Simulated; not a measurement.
# ZnS (Wurtzite-2H): response properties, part 2 of 2

The task, for ZnS (Wurtzite-2H): relax to small forces and stress, get the zone-centre modes and compute the elastic constants.

DFT LDA, scalar-relativistic, plane waves, PAW.

### Step 4. Elastic constants, atoms relaxed

The input, input.yaml:

```yaml
crystal:
  lattice:
    - [3.7382399595, 0.0, 0.0]
    - [-1.8691199798, 3.2374107704, 0.0]
    - [0.0, 0.0, 6.1429774403]
  atoms:
    - { symbol: Zn, position: [0.3333333333, 0.6666666667, 0.0055909363] }
    - { symbol: Zn, position: [0.6666666667, 0.3333333333, 0.5055909363] }
    - { symbol: S, position: [0.3333333333, 0.6666666667, 0.3794090637] }
    - { symbol: S, position: [0.6666666667, 0.3333333333, 0.8794090637] }
basis:
  ecutwfc: 420
kpoints:
  mp_grid: { grid: [9, 9, 6] }
hamiltonian:
  xc: lda
scf:
  occupations: { method: fixed }
output:
  forces: true
  stress: true
  eigenvalues: true
  polarization: {}
elastic:
  mode: relaxed_ion
  stencil: two_point
```

On the command line:

```bash
$ dft run input.yaml --threads 2 --pin off --max-ram 5120MiB --backend cpu --events-out ev --progress --plain --runs-dir out
```

Standard output:

```text
Warning: RAYON_NUM_THREADS=2 ignored (pool sized by the plan → 2); use --threads N
Engine: dft, x86_64-unknown-linux-gnu
Pseudopotentials: kind: paw
Pseudopotential: Zn, paw, valence charge 12, recommended cutoff 420 eV (normal), Zn.paw
Pseudopotential: S, paw, valence charge 6, recommended cutoff 420 eV (normal), S.paw
Functional definition: SPW92
  exchange = slater_x
  correlation = pw_c
Crystal: 4 atoms, lattice volume = 74.344 Å³
Basis set: ecut = 420 eV, 1449 PW (Γ)
Bands: 22, of which v1, the nominal top of the filled ones, is band 18 counted from 1 (17 counted from 0)
Symmetry: 12 space group operations
Space group: P63mc (ITA 186), of the structure as read, at distance tolerance 4.2e-5 Å
k-points: 48 of 486 (time reversal used)
Non-local potential: Zn, projectors of the file, l = 0: 2, l = 1: 2, l = 2: 3, l = 3: 1
Non-local potential: S, projectors of the file, l = 0: 2, l = 1: 2, l = 2: 2
PAW form: soft (Blöchl's): semilocal exchange-correlation on the pseudo side does not see the compensation charge
PAW frozen core: Zn, regenerated for the run's functional, and the local potential with it (the file was generated under x = pbe(κ = 0.804, μ = 0.2195149727645171), c = pbe(β = 0.06672455060314922))
PAW frozen core: S, regenerated for the run's functional, and the local potential with it (the file was generated under x = pbe(κ = 0.804, μ = 0.2195149727645171), c = pbe(β = 0.06672455060314922))
PAW one-centre angular grid: Zn, 590 points (default); XC on 64 Gauss nodes
PAW one-centre angular grid: S, 110 points (default); XC on 64 Gauss nodes
Initial density: superposition of atomic densities (neutral atoms: chi_scale 0, normalization atom), corrected by the library's trained network
Initial wavefunctions: pseudopotential atomic-orbital guess
Functional: x = slater, c = lda
SCF iter   1: F=—  HF=-8234.876697 eV  |F-HF|=—  |Δ(HF+E_count)|=         —  Δρ=7.05e-3  dr2=3.15e-2  ethr=1.77e-3  ⟨swp⟩=5.0  Hψ=4637  notcnv=0  defer=93
preconditioner: auto → Resta (q_TF=auto, 2.418 Å⁻¹)  ε∞=6.7  [insulator: Δε(μ)=2.131 eV  Ē_g=10.821 eV  n_scr=22 (ndim 8)  ℏωp=25.8 eV  f_vac=0.030  ε∞_Penn≈6.7]
SCF iter   2: F=—  HF=-8234.868605 eV  |F-HF|=—  |Δ(HF+E_count)|=   8.09e-3  Δρ=3.21e-3  dr2=8.34e-3  ethr=8.76e-5  ⟨swp⟩=3.0  Hψ=2317  notcnv=0  defer=94
SCF iter   3: F=—  HF=-8234.866934 eV  |F-HF|=—  |Δ(HF+E_count)|=   1.67e-3  Δρ=2.29e-3  dr2=1.95e-3  ethr=2.32e-5  ⟨swp⟩=2.0  Hψ=1922  notcnv=0  defer=94
SCF iter   4: F=—  HF=-8234.865891 eV  |F-HF|=—  |Δ(HF+E_count)|=   1.04e-3  Δρ=4.42e-4  dr2=1.04e-4  ethr=5.42e-6  ⟨swp⟩=2.0  Hψ=1922  notcnv=0  defer=94
SCF iter   5: F=—  HF=-8234.865889 eV  |F-HF|=—  |Δ(HF+E_count)|=   2.54e-6  Δρ=8.12e-5  dr2=8.16e-6  ethr=2.90e-7  ⟨swp⟩=2.4  Hψ=1897  notcnv=0
SCF iter   6: F=—  HF=-8234.865886 eV  |F-HF|=—  |Δ(HF+E_count)|=   2.61e-6  Δρ=3.95e-5  dr2=1.01e-6  ethr=2.27e-8  ⟨swp⟩=2.1  Hψ=1902  notcnv=0
SCF iter   7: F=—  HF=-8234.865887 eV  |F-HF|=—  |Δ(HF+E_count)|=   1.43e-6  Δρ=5.03e-6  dr2=2.59e-8  ethr=2.82e-9  ⟨swp⟩=3.0  Hψ=1961  notcnv=0
SCF iter   8: F=—  HF=-8234.865887 eV  |F-HF|=—  |Δ(HF+E_count)|=   5.73e-9  Δρ=7.07e-7  dr2=5.87e-10  ethr=7.20e-11  ⟨swp⟩=2.6  Hψ=1721  notcnv=0
SCF iter   9: F=—  HF=-8234.865887 eV  |F-HF|=—  |Δ(HF+E_count)|=  1.62e-10  Δρ=1.58e-7  dr2=2.05e-11  ethr=1.63e-12  ⟨swp⟩=2.5  Hψ=1957  notcnv=0
SCF iter  10: F=—  HF=-8234.865887 eV  |F-HF|=—  |Δ(HF+E_count)|=  3.64e-12  Δρ=4.01e-8  dr2=1.46e-12  ethr=5.71e-14 (applied; sched 1.00e-12)  ⟨swp⟩=2.1  Hψ=1923  notcnv=0
SCF iter  11: F=—  HF=-8234.865887 eV  |F-HF|=—  |Δ(HF+E_count)|=    0.00e0  Δρ=1.56e-8  dr2=1.10e-13  ethr=4.06e-15 (applied; sched 1.00e-12)  ⟨swp⟩=2.0  Hψ=1823  notcnv=0
SCF iter  12: F=-8234.865887 eV  HF=-8234.865887 eV  |F-HF|=0.00e0  |Δ(HF+E_count)|=  1.82e-12  Δρ=4.09e-9  dr2=9.95e-15  ethr=1.00e-12  ⟨swp⟩=5.0  Hψ=4415  notcnv=0
SCF 1 converged in 12 iterations: F = -8234.865887 eV  dr2 = 9.95e-15
relax step   1: F+E_penalty+E_count = -8234.86588741 eV  Δ(F+E_penalty+E_count) = +0.000e0 eV  max|allowed force component| = 1.502e-4 eV/Å  Δτ_max = 0.0000 Å  (12 SCF iters, accepted)
[... from here on, the SCF cycles and remarks between the steps are left out ...]
relax step   2: F+E_penalty+E_count = -8234.86588741 eV  Δ(F+E_penalty+E_count) = -1.786e-9 eV  max|allowed force component| = 1.035e-4 eV/Å  Δτ_max = 0.0000 Å  (8 SCF iters, accepted)
relax step   3: F+E_penalty+E_count = -8234.86588741 eV  Δ(F+E_penalty+E_count) = -1.617e-9 eV  max|allowed force component| = 2.266e-8 eV/Å  Δτ_max = 0.0000 Å  (5 SCF iters, accepted)
relax step   1: F+E_penalty+E_count = -8234.86572605 eV  Δ(F+E_penalty+E_count) = +0.000e0 eV  max|allowed force component| = 1.425e-2 eV/Å  Δτ_max = 0.0000 Å  (11 SCF iters, accepted)
relax step   2: F+E_penalty+E_count = -8234.86574732 eV  Δ(F+E_penalty+E_count) = -2.127e-5 eV  max|allowed force component| = 8.681e-3 eV/Å  Δτ_max = 0.0009 Å  (8 SCF iters, accepted)
relax step   3: F+E_penalty+E_count = -8234.86576148 eV  Δ(F+E_penalty+E_count) = -1.416e-5 eV  max|allowed force component| = 1.034e-3 eV/Å  Δτ_max = 0.0008 Å  (8 SCF iters, accepted)
relax step   4: F+E_penalty+E_count = -8234.86576180 eV  Δ(F+E_penalty+E_count) = -3.198e-7 eV  max|allowed force component| = 3.760e-5 eV/Å  Δτ_max = 0.0004 Å  (7 SCF iters, accepted)
relax step   1: F+E_penalty+E_count = -8234.86572682 eV  Δ(F+E_penalty+E_count) = +0.000e0 eV  max|allowed force component| = 1.396e-2 eV/Å  Δτ_max = 0.0000 Å  (11 SCF iters, accepted)
relax step   2: F+E_penalty+E_count = -8234.86574745 eV  Δ(F+E_penalty+E_count) = -2.063e-5 eV  max|allowed force component| = 8.499e-3 eV/Å  Δτ_max = 0.0009 Å  (8 SCF iters, accepted)
relax step   3: F+E_penalty+E_count = -8234.86576128 eV  Δ(F+E_penalty+E_count) = -1.383e-5 eV  max|allowed force component| = 8.330e-4 eV/Å  Δτ_max = 0.0008 Å  (8 SCF iters, accepted)
relax step   4: F+E_penalty+E_count = -8234.86576149 eV  Δ(F+E_penalty+E_count) = -2.070e-7 eV  max|allowed force component| = 2.811e-5 eV/Å  Δτ_max = 0.0003 Å  (8 SCF iters, accepted)
relax step   1: F+E_penalty+E_count = -8234.86569847 eV  Δ(F+E_penalty+E_count) = +0.000e0 eV  max|allowed force component| = 1.521e-2 eV/Å  Δτ_max = 0.0000 Å  (11 SCF iters, accepted)
relax step   2: F+E_penalty+E_count = -8234.86571658 eV  Δ(F+E_penalty+E_count) = -1.811e-5 eV  max|allowed force component| = 1.044e-2 eV/Å  Δτ_max = 0.0004 Å  (7 SCF iters, accepted)
relax step   3: F+E_penalty+E_count = -8234.86573278 eV  Δ(F+E_penalty+E_count) = -1.620e-5 eV  max|allowed force component| = 5.499e-5 eV/Å  Δτ_max = 0.0008 Å  (8 SCF iters, accepted)
relax step   4: F+E_penalty+E_count = -8234.86573278 eV  Δ(F+E_penalty+E_count) = -4.529e-10 eV  max|allowed force component| = 2.163e-7 eV/Å  Δτ_max = 0.0000 Å  (5 SCF iters, accepted)
relax step   1: F+E_penalty+E_count = -8234.86570665 eV  Δ(F+E_penalty+E_count) = +0.000e0 eV  max|allowed force component| = 1.458e-2 eV/Å  Δτ_max = 0.0000 Å  (11 SCF iters, accepted)
relax step   2: F+E_penalty+E_count = -8234.86572366 eV  Δ(F+E_penalty+E_count) = -1.701e-5 eV  max|allowed force component| = 1.008e-2 eV/Å  Δτ_max = 0.0003 Å  (8 SCF iters, accepted)
relax step   3: F+E_penalty+E_count = -8234.86573917 eV  Δ(F+E_penalty+E_count) = -1.551e-5 eV  max|allowed force component| = 5.275e-5 eV/Å  Δτ_max = 0.0008 Å  (8 SCF iters, accepted)
relax step   4: F+E_penalty+E_count = -8234.86573917 eV  Δ(F+E_penalty+E_count) = -4.129e-10 eV  max|allowed force component| = 8.524e-6 eV/Å  Δτ_max = 0.0000 Å  (5 SCF iters, accepted)
relax step   1: F+E_penalty+E_count = -8234.86585198 eV  Δ(F+E_penalty+E_count) = +0.000e0 eV  max|allowed force component| = 8.444e-3 eV/Å  Δτ_max = 0.0000 Å  (11 SCF iters, accepted)
relax step   2: F+E_penalty+E_count = -8234.86585755 eV  Δ(F+E_penalty+E_count) = -5.571e-6 eV  max|allowed force component| = 5.729e-3 eV/Å  Δτ_max = 0.0002 Å  (7 SCF iters, accepted)
relax step   3: F+E_penalty+E_count = -8234.86586232 eV  Δ(F+E_penalty+E_count) = -4.774e-6 eV  max|allowed force component| = 1.577e-5 eV/Å  Δτ_max = 0.0004 Å  (8 SCF iters, accepted)
relax step   1: F+E_penalty+E_count = -8234.86585198 eV  Δ(F+E_penalty+E_count) = +0.000e0 eV  max|allowed force component| = 8.444e-3 eV/Å  Δτ_max = 0.0000 Å  (11 SCF iters, accepted)
relax step   2: F+E_penalty+E_count = -8234.86585755 eV  Δ(F+E_penalty+E_count) = -5.571e-6 eV  max|allowed force component| = 5.729e-3 eV/Å  Δτ_max = 0.0002 Å  (7 SCF iters, accepted)
relax step   3: F+E_penalty+E_count = -8234.86586232 eV  Δ(F+E_penalty+E_count) = -4.774e-6 eV  max|allowed force component| = 1.596e-5 eV/Å  Δτ_max = 0.0004 Å  (8 SCF iters, accepted)
iter 1 solved again at ethr=1.00e-12 eV; its pass at ethr=3.10e-3 eV (dr2=2.16e-14 eV) is discarded
SCF iter   1: F=—  HF=-8234.865862 eV  |F-HF|=—  |Δ(HF+E_count)|=         —  Δρ=3.78e-9  dr2=9.02e-15  ethr=1.00e-12  ⟨swp⟩=2.1  Hψ=13866  notcnv=0  defer=4
SCF iter   2: F=-8234.865862 eV  HF=-8234.865862 eV  |F-HF|=3.64e-12  |Δ(HF+E_count)|=  1.82e-12  Δρ=2.16e-9  dr2=3.48e-15  ethr=1.00e-12  ⟨swp⟩=4.2  Hψ=10973  notcnv=0
SCF 32 converged in 2 iterations: F = -8234.865862 eV  dr2 = 3.48e-15
NSCF: frozen V_eff on 142 k-points
NSCF: frozen V_eff on 51 k-points
SCF converged after 10 iterations
Free energy (F): -8234.865887 eV
Harris-Foulkes:  -8234.865887 eV  (|F-HF|=1.82e-12)
Internal energy: -8234.865887 eV  (E = F + TS)
E sigma→0 (E₀):  -8234.865887 eV
Fermi energy:    6.331510 eV
--- Per-component energies (eV) ---
  E_band       = 17.513526
  E_kinetic    = 480.567088
  E_local      = -4019.445943  (includes V_loc(G=0)·N_el)
  E_nonlocal   = 1291.954564
  E_hartree    = 1677.436021
  E_xc         = -465.199889
  E_vxc        = -284.636370  (∫ρ·V_xc dr)
  E_paw        = -4649.488272  (= ΣΔE_a)
  E_vpaw       = -805.797114  (= ΣTr[D̂ρ^β])
  E_aug_tail   = -0.000739  (compensation charges beyond the density's cutoff)
  E_ewald      = -2554.109394
  E_core_change = 3.420678  (= ΣΔE_core)
  E_smearing   = -0.000000  (= −TS)
  E_closure    = -0.000000  (closes the sum)
  Σ components = -8234.865887   (vs F -8234.865887, Δ=0.00e0)
--- Forces (eV/Å), atoms counted from 1 ---
  atom   1  Zn     0.00000000    -0.00000000    -0.00000002
  atom   2  Zn     0.00000000     0.00000000    -0.00000002
  atom   3  S      0.00000000    -0.00000000     0.00000002
  atom   4  S      0.00000000     0.00000000     0.00000002
  max |Σ_I F_I| component: 1.02e-9 eV/Å
--- Stress (GPa, compression-positive) ---
       -0.002019      -0.000000       0.000000
       -0.000000      -0.002019       0.000000
        0.000000      -0.000000      -0.001879
  P = ⅓ Tr σ = -0.0020 GPa (-0.020 kbar)
--- Band table (eV; the first three rows and the last of 48) ---
  k-point 0: bands = ["-7.2621", "-6.1952", "-0.4234", "-0.4033", "-0.4033", "-0.3137", "-0.3137", "0.0825", "0.0825", "0.1721", "0.1721", "0.3154", "0.5332", "5.3425", "5.3425", "6.2282", "6.3315", "6.3315", "8.5232", "9.3250", "12.4227", "12.4227"]
  k-point 1: bands = ["-7.2021", "-6.2817", "-0.4299", "-0.3995", "-0.3995", "-0.3220", "-0.3220", "-0.0593", "0.0902", "0.0902", "0.1680", "0.1680", "1.1588", "5.4029", "5.4029", "5.6035", "6.2582", "6.2582", "9.0577", "9.3964", "12.4645", "12.4645"]
  k-point 2: bands = ["-7.0316", "-6.5041", "-0.4383", "-0.3875", "-0.3875", "-0.3429", "-0.3429", "-0.3115", "0.1101", "0.1101", "0.1551", "0.1551", "2.1113", "4.4498", "5.5715", "5.5715", "6.0640", "6.0640", "9.5953", "9.7492", "12.4018", "12.6148"]
  k-point 47: bands = ["-5.9063", "-5.9063", "-0.2880", "-0.2880", "-0.2385", "-0.2385", "-0.0012", "-0.0012", "0.0815", "0.0815", "0.5171", "0.5171", "1.2140", "1.2140", "2.9479", "2.9479", "4.8225", "4.8225", "10.6909", "10.6909", "12.4159", "12.4159"]
--- Elastic constants: 3 strain directions × 2 members + reference (group order 12) ---
  dense FFT box of the reference and of every strained cell: 27×27×45
  strains applied: 11, 33, 23; error gains: componentwise 1.00 (the most a stress slope's error grows in a printed constant), spectral 1.41 (1 for all six strains in a standard setting)
  reference relaxed by the batch: 3 steps; max|allowed force component| 1.50e-4 eV/Å at the deck's positions, 2.27e-8 at the last accepted step, 1.83e-8 by the solve of record
  largest displacement 1.1e-5 Å; the constants are those of the deck's cell at these positions:
  atoms:
    - { symbol: Zn, position: [0.3333333333333333, 0.6666666666666666, 0.005589093863606714] }
    - { symbol: Zn, position: [0.6666666666666666, 0.3333333333333333, 0.5055890938636066] }
    - { symbol: S, position: [0.3333333333333333, 0.6666666666666666, 0.3794109061363934] }
    - { symbol: S, position: [0.6666666666666666, 0.3333333333333333, 0.8794109061363933] }
  C = ∂σ_k/∂η_j (tension-positive GPa; Voigt order 11 22 33 23 13 12):
       137.438     65.638     51.116      0.000      0.000      0.000
        65.638    137.438     51.116      0.000      0.000     -0.000
        51.113     51.113    164.339      0.000      0.000      0.000
        -0.000      0.000      0.000     30.568     -0.000     -0.000
        -0.000      0.000     -0.000     -0.000     30.568      0.000
         0.000     -0.000      0.000      0.000      0.000     35.900
  reference stress σ⁰ (GPa):      0.002      0.002      0.002     -0.000     -0.000      0.000
  C* (energy form; C + prestress term) asymmetry max|C*_kj − C*_jk| = 3.578e-3 GPa — a small one proves nothing (zero by symmetry where the batch's group is 432, −43m or m−3m); a large one is finite-difference/SCF noise where every solve meets its electron count
  moduli (Voigt/Reuss/Hill, GPa): K = 86.11/86.00/86.05   G = 37.50/35.84/36.67   E = 96.33   ν = 0.313
  mechanically stable: yes (min eigenvalue of sym C = 30.57 GPa)
  e, the proper piezoelectric tensor (elastic.mode: relaxed_ion; C/m²; rows x y z; Voigt order 11 22 33 23 13 12):
      -0.00000   -0.00000   -0.00000   -0.00000   -0.10987   -0.00000
      -0.00000    0.00000    0.00000   -0.10987    0.00000   -0.00000
      -0.16804   -0.16804    0.19363   -0.00000    0.00000   -0.00000
  ±, each entry's uncertainty from the finite density of the strings (C/m²), an estimate: the size of the correction for it that the entry includes:
       0.00000    0.00000    0.00000    0.00000    0.00210    0.00000
       0.00000    0.00000    0.00000    0.00210    0.00000    0.00000
       0.00268    0.00268    0.00109    0.00000    0.00000    0.00000
  the group's symmetry takes up to 2.0e-8 C/m² out of the measured responses: error of the strings' finite density and of the mesh across them, as far as it breaks the symmetry (raise kpoints.mp_grid and any string_points); the largest step of a string from the reference is 0.007 rad
  strain η (Voigt 11):  stress-route row diagonal C_11 = 137.44 GPa, energy-path curvature d²(F+E_count+ΔE)/dδ²/Ω₀ = 137.32 GPa
         δ    σ_11 (GPa)             F (eV)   n_scf  n_hpsi   n_pw
    -2.000e-3      -0.2739       -8234.8657618       2   18799   1472   relax 4 steps, max|allowed force component| 3.76e-5 eV/Å
     2.000e-3       0.2759       -8234.8657615       2   18870   1472   relax 4 steps, max|allowed force component| 2.81e-5 eV/Å
  strain η (Voigt 33):  stress-route row diagonal C_33 = 164.34 GPa, energy-path curvature d²(F+E_count+ΔE)/dδ²/Ω₀ = 164.28 GPa
         δ    σ_33 (GPa)             F (eV)   n_scf  n_hpsi   n_pw
    -2.000e-3      -0.3278       -8234.8657328       2    9051   1472   relax 4 steps, max|allowed force component| 2.16e-7 eV/Å
     2.000e-3       0.3295       -8234.8657392       2    9053   1472   relax 4 steps, max|allowed force component| 8.52e-6 eV/Å
  strain η (Voigt 23):  stress-route row diagonal C_44 = 30.57 GPa, energy-path curvature d²(F+E_count+ΔE)/dδ²/Ω₀ = 30.53 GPa
         δ    σ_23 (GPa)             F (eV)   n_scf  n_hpsi   n_pw
    -2.000e-3      -0.0611       -8234.8658623       2   26431   1472   relax 3 steps, max|allowed force component| 1.58e-5 eV/Å
     2.000e-3       0.0611       -8234.8658623       2   26329   1472   relax 3 steps, max|allowed force component| 1.60e-5 eV/Å
--- Formal polarisation (Berry phase): one branch of a lattice of values; only differences between neighbouring runs are physical ---
  axis  mesh            electronic          ionic      p = total  spread (rad)  least overlap  resolved gap  δp at fixed H ≤   (phases in cycles; p mod 2; gap in eV; gap and δp judge the states as solved, not the mesh's step, its correction or the SCF's stop)
  b1    9×9×6          -0.00000000    18.00000000    18.00000000      0.000000         0.8977        2.1917           5.5e-6
  b2    9×9×6          -0.00000000    18.00000000    18.00000000      0.000000         0.8977        2.1917           5.5e-6
  b3    9×9×6           0.81288920    13.68706913    14.49995833      0.198800         0.9158        2.1917           2.8e-6
  quantum along a1:   0.10056648 e/Å² =   161.125271 µC/cm²
  quantum along a2:   0.10056648 e/Å² =   161.125271 µC/cm²
  quantum along a3:   0.16525896 e/Å² =   264.774043 µC/cm²
  P = (  0.45254918,   0.78383817,   1.19812401) e/Å² = (  725.063721,  1255.847204,  1919.606293) µC/cm²  (mod the quanta)
```

Wall time 5.9 min (2 threads of Intel Xeon Platinum 8175M at 2.50GHz (Skylake/Cascade Lake), shared host); peak memory 0.65 GiB.

What follows for a polycrystal (Hill averages; density 4.353 g/cm³):

| quantity | value |
| --- | --- |
| bulk modulus B | 86.1 GPa |
| shear modulus G | 36.7 GPa |
| B/G | 2.35 |
| universal anisotropy index | 0.23 |
| sound speeds v_l, v_t | 5568, 2903 m/s |
| Debye temperature Θ | 365 K |

Young's modulus by Cartesian direction:

| direction | E (GPa) |
| --- | --- |
| (1, 0, 0) | 101 |
| (0, 1, 0) | 101 |
| (0, 0, 1) | 139 |
| (1, 1, 0) | 101 |
| (1, 0, 1) | 87 |
| (0, 1, 1) | 87 |
| (1, 1, 1) | 86 |

Proper relaxed-ion piezoelectric tensor e (C/m²; columns xx yy zz yz xz xy; signs follow the cell's orientation):

```
x    0.000  0.000  0.000  0.000 -0.110  0.000
y    0.000  0.000  0.000 -0.110  0.000  0.000
z   -0.168 -0.168  0.194  0.000  0.000  0.000
```

Strain coefficients d = e·C⁻¹ (pC/N):

```
x    0.00  0.00  0.00  0.00 -3.60  0.00
y    0.00  0.00  0.00 -3.60  0.00  0.00
z   -1.33 -1.33  2.01  0.00  0.00  0.00
```

### Step 5. Results

The summary covers parts 1 to 2.

| quantity | value |
| --- | --- |
| optical modes at Γ (without the LO field) | 71 to 349 cm⁻¹ |
| ε∞, principal values | 6.07, 6.07, 6.20 |
| ε0 with the ions free | 8.5, 8.5, 9.0 |
| mean Born charges | Zn +1.87, S -1.87 e |
| LO modes for q along z | 348 cm⁻¹ |
| C11, C12, C44 (relaxed-ion) | 137, 66, 31 GPa |
| C33, C13, C66 (relaxed-ion) | 164, 51, 36 GPa |
| B, G, E (Hill) (relaxed-ion) | 86, 37, 96 GPa |
| Poisson ratio (relaxed-ion) | 0.31 |
| Debye temperature | 365 K |
| largest piezoelectric component e, in size (relaxed-ion) | 0.19 C/m² |

No zone-centre mode is imaginary. That tests stability at Γ alone. Of the static screening, 29 % comes from the ions' motion. The log warns that the force constants on this k mesh, and the frequencies and static response formed from them, are not converged. It is stable against strain: the least eigenvalue of C is 31 GPa. By Pugh's rule of thumb B/G = 2.35 (over 1.75) points to a ductile solid (a rule drawn from metals; insulators like this are brittle in practice); Young's modulus ranges from about 86 to 139 GPa with direction. Lacking a centre of inversion, it is piezoelectric, with |d| up to 3.6 pC/N. Against the measured lattice constant c of ZnS, 6.2576 Å (300 K; a printed reference work, data compilation), the calculated 6.143 Å is off by -1.8 %. The calculation is for a static lattice.
